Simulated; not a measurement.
**Sn (Fd-3m): relaxation of cell and ions, by script**

Aim: a relaxation of cell and ions, for Sn (Fd-3m), run from a script.

Computed with an electronic-structure code through its Python package. Level of theory: DFT r2SCAN, plane waves, PAW.

**What was measured.**

Gray tin (α-Sn): measured properties of the diamond-structure phase

In gray tin each atom is bound covalently to four tetrahedral neighbours in the diamond structure (Fd-3m), and reference works give a cubic lattice constant of 6.4892 Å at room temperature [4] and a density of 5.75 g/cm³ [7]. This open structure is the stable one only below the transition to metallic white tin at 286.2 K, so gray tin at room temperature is metastable.

The two phases lie close in energy. Forming gray tin from white tin at the transition has a compiled enthalpy of −2.25 kJ/mol [2]. That figure includes the thermal and zero-point energies of both phases, whose difference is not negligible beside so small a quantity, and it should not be equated with a static energy difference.

The lattice vibrations were measured on a bulk crystal at 90 K by inelastic neutron scattering, and the frequencies are quoted here from a compilation. The optical mode at Γ lies at 6.00 ± 0.06 THz [1]. At X the modes are TA 1.25 ± 0.06, LA/LO 4.67 ± 0.06 and TO 5.51 ± 0.08 THz; at L they are TA 1.00 ± 0.04, LA 4.15 ± 0.04, LO 4.89 ± 0.08 and TO 5.74 ± 0.12 THz [1]. The compiled molar heat capacity at constant pressure is 19.09 J/(mol K) at 100 K [1] and 25.656 J/(mol K) at the transition [2]. A compiled standard entropy of 44.8 J/(mol K) [8] is slightly above the usual value, near 44.

The bonding leaves no gap between filled and empty states: the compiled band gap at 300 K is 0.0 eV [6], as expected of a zero-gap semimetal. The light electron at Γ8 has a density-of-states mass of 0.0236 ± 0.0002 m₀ at 1.3 K [10]. Interband magnetoreflection gives hole masses of 0.195 m₀ at Γ8 and 0.058 m₀ at Γ7 [10]. Infrared reflectance at room temperature gives a high-frequency dielectric constant of 24 [9].

At higher energies, reflectance shows a valence-band splitting of 0.47 eV in the E1 peak [14]. The same compilation places the X4 to X1 transition at 3.5 eV at room temperature [14], but this is an old assignment of the E2 peak, and the number is safer as a peak position than as a level separation at X.

One value comes from a strained film. For 20 nm of α-Sn grown by molecular-beam epitaxy on InSb(100), under about 0.22 % in-plane compression, conversion electron Mössbauer spectroscopy at room temperature gives a ¹¹⁹Sn isomer shift of 2.13 ± 0.01 mm/s relative to SnO₂ [5]. The α-Sn peak dominates the spectra, with a small SnO₂ peak beside it [5].

Some values filed under gray tin belong to white tin and are no test of the diamond structure. Among them are the superconducting critical temperature of 3.722 ± 0.001 K [13], the resistivity of 11.4 × 10⁻⁶ Ω cm at 20 °C [11] and the sublimation enthalpy of 301.2 ± 1.7 kJ/mol at 298.15 K [3]. A linear expansion coefficient of 21.2 × 10⁻⁶ /K at room temperature [12] probably belongs there too, since gray tin expands far less.

Sources

[1] a printed reference work, on heat capacities and phonon frequencies of group IV semiconductors
[2] a printed reference work, on thermodynamic properties of polymorphic elements and minerals
[3] a printed reference work, on standard thermochemical values of elements and compounds
[4] a printed reference work, on crystal structure and properties of common semiconductors
[5] "Structural and electronic properties of the pure and stable elemental 3D topological Dirac semimetal $\alpha$-Sn" (2019, arXiv:1912.01470)
[6] a printed reference work, on band gaps and properties of common semiconductors
[7] a printed reference work, on properties of elemental and III-V semiconductors
[8] a printed reference work, on standard thermodynamic properties of inorganic and organic substances
[9] a printed reference work, on dielectric, optical and structural data of semiconductors
[10] a printed reference work, on effective masses and transport in group IV semiconductors
[11] a printed reference work, on electrical resistivities of metals, alloys and insulators
[12] a printed reference work, on dielectric and thermal expansion data for electronic materials
[13] a printed reference work, on critical temperatures and properties of superconducting elements
[14] a printed reference work, on interband reflectance and modulation spectroscopy of semiconductors

Compared below:

“Unusual Valence State in the Antiperovskites Sr3SnO and Sr3PbO Revealed by X-ray Photoelectron Spectroscopy”, 2019, arxiv:1909.12270 quotes, for a bulk crystal of Sn: lattice constant a 6.489 Å.

How close the calculation comes is told below.

**1. Starting point**

Symmetry: Fd-3m, No. 227, cubic system. The conventional cell has a = 6.467 Å, b = 6.467 Å, c = 6.467 Å, α = 90.00°, β = 90.00°, γ = 90.00°. Sn (site symmetry -43m) is surrounded by 4 Sn at 2.80 Å.

No structure file is read: the coordinates are typed or built in the script.

**2. Script**

The input, sn.py:

```python
"""Variable-cell relaxation of Sn."""

import logging
import sys

import dft as az
from ase import Atoms
from ase.neighborlist import neighbor_list
import matplotlib.pyplot as plt
import numpy as np

logging.basicConfig(stream=sys.stdout, format="%(levelname)s %(message)s")
logger = logging.getLogger("calc")
logger.setLevel(logging.INFO)

def edges_and_angles(cell):
    cell = np.asarray(cell)
    a, b, c = np.linalg.norm(cell, axis=1)
    cosines = cell[1] @ cell[2] / (b * c), cell[0] @ cell[2] / (a * c), cell[0] @ cell[1] / (a * b)
    return (a, b, c, *np.degrees(np.arccos(cosines)))

xtal = (
    az.Lattice.of((0.0, 3.2333428, 3.2333428), (3.2333428, 0.0, 3.2333428), (3.2333428, 3.2333428, 0.0))
    .atom("Sn", (0.0, 0.0, 0.0))
    .atom("Sn", (0.25, 0.25, 0.25))
)

# every cell quantity that the symmetry leaves free
calc = (
    xtal.calculation()
    .functional("r2SCAN")
    .basis(39 * az.Ry)
    .kpoints(6)
    .occupations(az.OccupationsMethod.COLD, width=0.05)
    .relax(force_tolerance=0.03, max_steps=40, cell=True, stress_tolerance=0.1)
    .density()
    .density_of_states(energy_step=0.1, projected=True)
)
steps = []


def follow(event):
    if event["event"] != "relax_step":
        return
    row = event["data"]
    steps.append(row)
    logger.info(f"step {row['step']:3d}  E = {row['lagrangian_ev']:.5f} eV  largest force component = {row['allowed_force_max_ev_ang']:.4f} eV/A  P = {row['pressure_gpa']:.3f} GPa")


out = calc.session().plan(threads=1).execute(on_event=follow)
summary = out.report

first, last = steps[0], steps[-1]
symbols = [site.symbol for site in out.lattice.sites]
logger.info(f"energy gained {first['lagrangian_ev'] - last['lagrangian_ev']:.4f} eV in {len(steps) - 1} steps")
for label, vectors in (("before", first["cell_ang"]), ("after", out.lattice.cell_ang)):
    print(label, "a b c (A) {:.4f} {:.4f} {:.4f}  angles {:.2f} {:.2f} {:.2f}".format(*edges_and_angles(vectors)), f" V = {abs(np.linalg.det(vectors)):.3f} A^3")
print("final stress xx yy zz (GPa, compression positive):", np.round(np.diag(summary["stress_gpa"]), 3) + 0.0)

fig, (top, bottom) = plt.subplots(2, 1, sharex=True, figsize=(4.5, 4))
top.plot([s["lagrangian_ev"] - last["lagrangian_ev"] for s in steps], "o-")
top.set_ylabel("E - E(final) (eV)")
bottom.semilogy([max(s["allowed_force_max_ev_ang"], 1e-6) for s in steps], "s-")
bottom.set(xlabel="step", ylabel="largest force (eV/A)")
fig.tight_layout()
fig.savefig("relax.png", dpi=100)

logger.info("relaxed fractional positions")
for site in out.lattice.sites:
    print(f"  {site.symbol:2s}", " ".join(f"{v % 1:8.5f}" for v in np.round(site.position_frac, 5)))

final = Atoms(symbols, positions=last["positions_ang"], cell=out.lattice.cell_ang, pbc=True)
i, j, d = neighbor_list("ijd", final, 4.5)
logger.info("neighbours within 1.15 times the shortest distance of each atom (A)")
for atom in range(len(final)):
    near = [m for m in np.argsort(d) if i[m] == atom]
    shell = [m for m in near if d[m] < 1.15 * d[near[0]]]
    print(f"{symbols[atom]}{atom} ({len(shell)}):", ", ".join(f"{symbols[j[m]]} {d[m]:.3f}" for m in shell))

logger.info("%-22s %14.5f eV" % ("F = E - TS", summary["free_energy_ev"]))
logger.info("%-22s %14.5f eV" % ("E", summary["internal_energy_ev"]))
logger.info("%-22s %14.5f eV" % ("Harris-Foulkes", summary["harris_foulkes_ev"]))
logger.info("%-22s %14.5f eV" % ("Fermi level", summary["fermi_energy_ev"]))

rho = out.density()
total = sum(ch.density_e_per_ang3 for ch in rho.channels[:2]) if len(rho.channels) < 3 else rho.channels[0].density_e_per_ang3
print("grid", rho.dims, "electrons", round(float(total.mean() * rho.cell_volume_ang3), 4))
profile = total.mean(axis=(0, 2))
logger.info("planar average along grid axis 1 (e/A^3):")
print(np.array2string(profile[:: max(len(profile) // 16, 1)], precision=4))

dos = out.density_of_states()
energy = np.asarray(dos.energies_ev) - dos.fermi_ev
projected = out.projected_density_of_states()
# electrons in each projected shell, from the curves below the Fermi level
step = energy[1] - energy[0]
for index, site in enumerate(projected.sites):
    for shell in site.shells:
        curve = sum(np.sum(part.g_bin_mean_per_ev, axis=0) for part in shell.curves)
        logger.info(f"site {index} {site.species:2s} {shell.label:3s} filled {curve[energy <= 0].sum() * step:7.3f}  at E_F {np.interp(0, energy, curve):7.3f} /eV")
```

**3. Launch**

Run with:

```sh
$ python sn.py
```

Standard output:

```text
INFO step   1  E = -12077.22615 eV  largest force component = 0.0000 eV/A  P = 2.264 GPa
INFO step   2  E = -12077.23861 eV  largest force component = 0.0000 eV/A  P = -1.245 GPa
INFO step   3  E = -12077.24786 eV  largest force component = 0.0000 eV/A  P = -0.144 GPa
INFO step   4  E = -12077.24797 eV  largest force component = 0.0000 eV/A  P = -0.003 GPa
INFO step   5  E = -12077.24800 eV  largest force component = 0.0000 eV/A  P = -0.003 GPa
INFO energy gained 0.0218 eV in 4 steps
before a b c (A) 4.5726 4.5726 4.5726  angles 60.00 60.00 60.00  V = 67.606 A^3
after a b c (A) 4.6448 4.6448 4.6448  angles 60.00 60.00 60.00  V = 70.857 A^3
final stress xx yy zz (GPa, compression positive): [-0.003 -0.003 -0.003]
INFO relaxed fractional positions
  Sn  0.00000  0.00000  0.00000
  Sn  0.25000  0.25000  0.25000
INFO neighbours within 1.15 times the shortest distance of each atom (A)
Sn0 (4): Sn 2.844, Sn 2.844, Sn 2.844, Sn 2.844
Sn1 (4): Sn 2.844, Sn 2.844, Sn 2.844, Sn 2.844
INFO F = E - TS               -12077.24800 eV
INFO E                        -12077.24770 eV
INFO Harris-Foulkes           -12077.24800 eV
INFO Fermi level                   7.32984 eV
grid (36, 36, 36) electrons 28.0
INFO planar average along grid axis 1 (e/A^3):
[0.7888 0.7416 0.6482 0.6858 0.7854 0.7385 0.5187 0.2905 0.1558 0.0976
 0.0746 0.0668 0.0693 0.0834 0.1201 0.2108 0.3957 0.6413]
INFO site 0 Sn 5S  filled   1.378  at E_F   0.000 /eV
INFO site 0 Sn 5P  filled   2.605  at E_F   0.001 /eV
INFO site 0 Sn 4D  filled   9.991  at E_F   0.000 /eV
INFO site 1 Sn 5S  filled   1.378  at E_F   0.000 /eV
INFO site 1 Sn 5P  filled   2.605  at E_F   0.001 /eV
INFO site 1 Sn 4D  filled   9.991  at E_F   0.000 /eV
```

Wall time 15 s (1 thread of Arm Neoverse V2, shared host); peak memory 0.66 GiB.

Lines on the test bed's own set-up are left out of the output.

**4. What the engine kept of the run**

The report of the run holds:

| item | value |
| --- | --- |
| SCF cycles in all | 27 |
| k-points solved | 16 |
| plane waves | 1989 |
| bands | 18 |
| valence electrons | 28 |
| free energy (eV) | -12077.24800 |
| Fermi level (eV) | 7.330 |
| lowest empty less highest filled level on the mesh, by band count (eV) | 0.000 |
| pressure (GPa; positive when compressed) | 0.00 |

**5. How the relaxation went**

The steps of the relaxation:

```csv
step,E - E(step 1) (eV/cell),largest force component (eV/Å),pressure (GPa),volume (Å³)
1,0.0000,0.0000,2.26,67.61
2,-0.0125,0.0000,-1.25,73.17
3,-0.0217,0.0000,-0.14,71.10
4,-0.0218,0.0000,0.00,70.86
5,-0.0218,0.0000,0.00,70.86
```

Step 1 is the start. Step 5 repeats the geometry before it on a plane-wave basis chosen anew for that cell, so its energy need not be comparable with the rows above.

Lengths and angles in the start's conventional setting:

|  | before | after | change |
| --- | --- | --- | --- |
| a (Å) | 6.467 | 6.569 | +1.6 % |
| b (Å) | 6.467 | 6.569 | +1.6 % |
| c (Å) | 6.467 | 6.569 | +1.6 % |
| volume (Å³/atom) | 33.80 | 35.43 | +4.8 % |
| shortest distance (Å) | 2.800 | 2.844 | +1.6 % |
| space group (0.01 Å) | Fd-3m | Fd-3m | same |

The run keeps the 48 symmetry operations of the start, so it could not have lowered the symmetry.

**6. Density of states**

From dos.tsv among the run's results, states per cell in windows of 2 eV from the Fermi level (on a coarse mesh the curve is spiky, and it ends where the bands solved end):

| from | to | states |
| --- | --- | --- |
| -10 | -8 | 1.69 |
| -8 | -6 | 1.22 |
| -6 | -4 | 0.67 |
| -4 | -2 | 2.41 |
| -2 | 0 | 1.75 |
| 0 | 2 | 1.66 |
| 2 | 4 | 3.00 |
| 4 | 6 | 3.01 |
| 6 | 8 | 0.33 |

**7. Results**

| quantity | value |
| --- | --- |
| free energy | -12077.2480 eV (-6038.6240 eV/atom) |
| moves of the relaxation | 3 |
| energy gained (ahead of the last change of basis) | 10.9 meV/atom |
| last largest force component | 0.0000 eV/Å |
| relaxed conventional cell | a = 6.569 Å, b = 6.569 Å, c = 6.569 Å, α = 90.00°, β = 90.00°, γ = 90.00° |
| space group at the end | Fd-3m |

A measured lattice constant a of Sn is 6.489 Å (quoted in “Unusual Valence State in the Antiperovskites Sr3SnO and Sr3PbO Revealed by X-ray Photoelectron Spectroscopy”, 2019, arxiv:1909.12270); the calculated 6.569 Å misses it by +1.2 %. That is the cell relaxed with r2SCAN, without thermal expansion or zero-point motion. Over 3 moves the cell grew by 4.8 % in volume, and the space group stayed Fd-3m. Notes:
- Forces vanish by symmetry, so the ions can't move, and the end may be a saddle.
- Cold and Methfessel-Paxton smearing aren't meant for a gap as narrow as their width.
- The zero of the levels is a convention of the potentials, so an absolute Fermi energy is no work function.
- Projections exist only for the shells that the potentials hold, some of them semicore, and samples at single energies can miss narrow peaks.
- Energies along a relaxation are free energies. Rows at an unchanged volume are solved on a plane-wave basis chosen afresh for that cell, so the energy jumps there and such rows are no steps of the walk.
- Edges and angles that the script prints are those of the cell as typed, here a primitive one.
- Grid values close to the nuclei reflect the PAW or pseudopotential construction, not the all-electron fields.
- The computed bands are complete only to about 2.2 eV above the Fermi level; beyond that the density of states is undercounted.
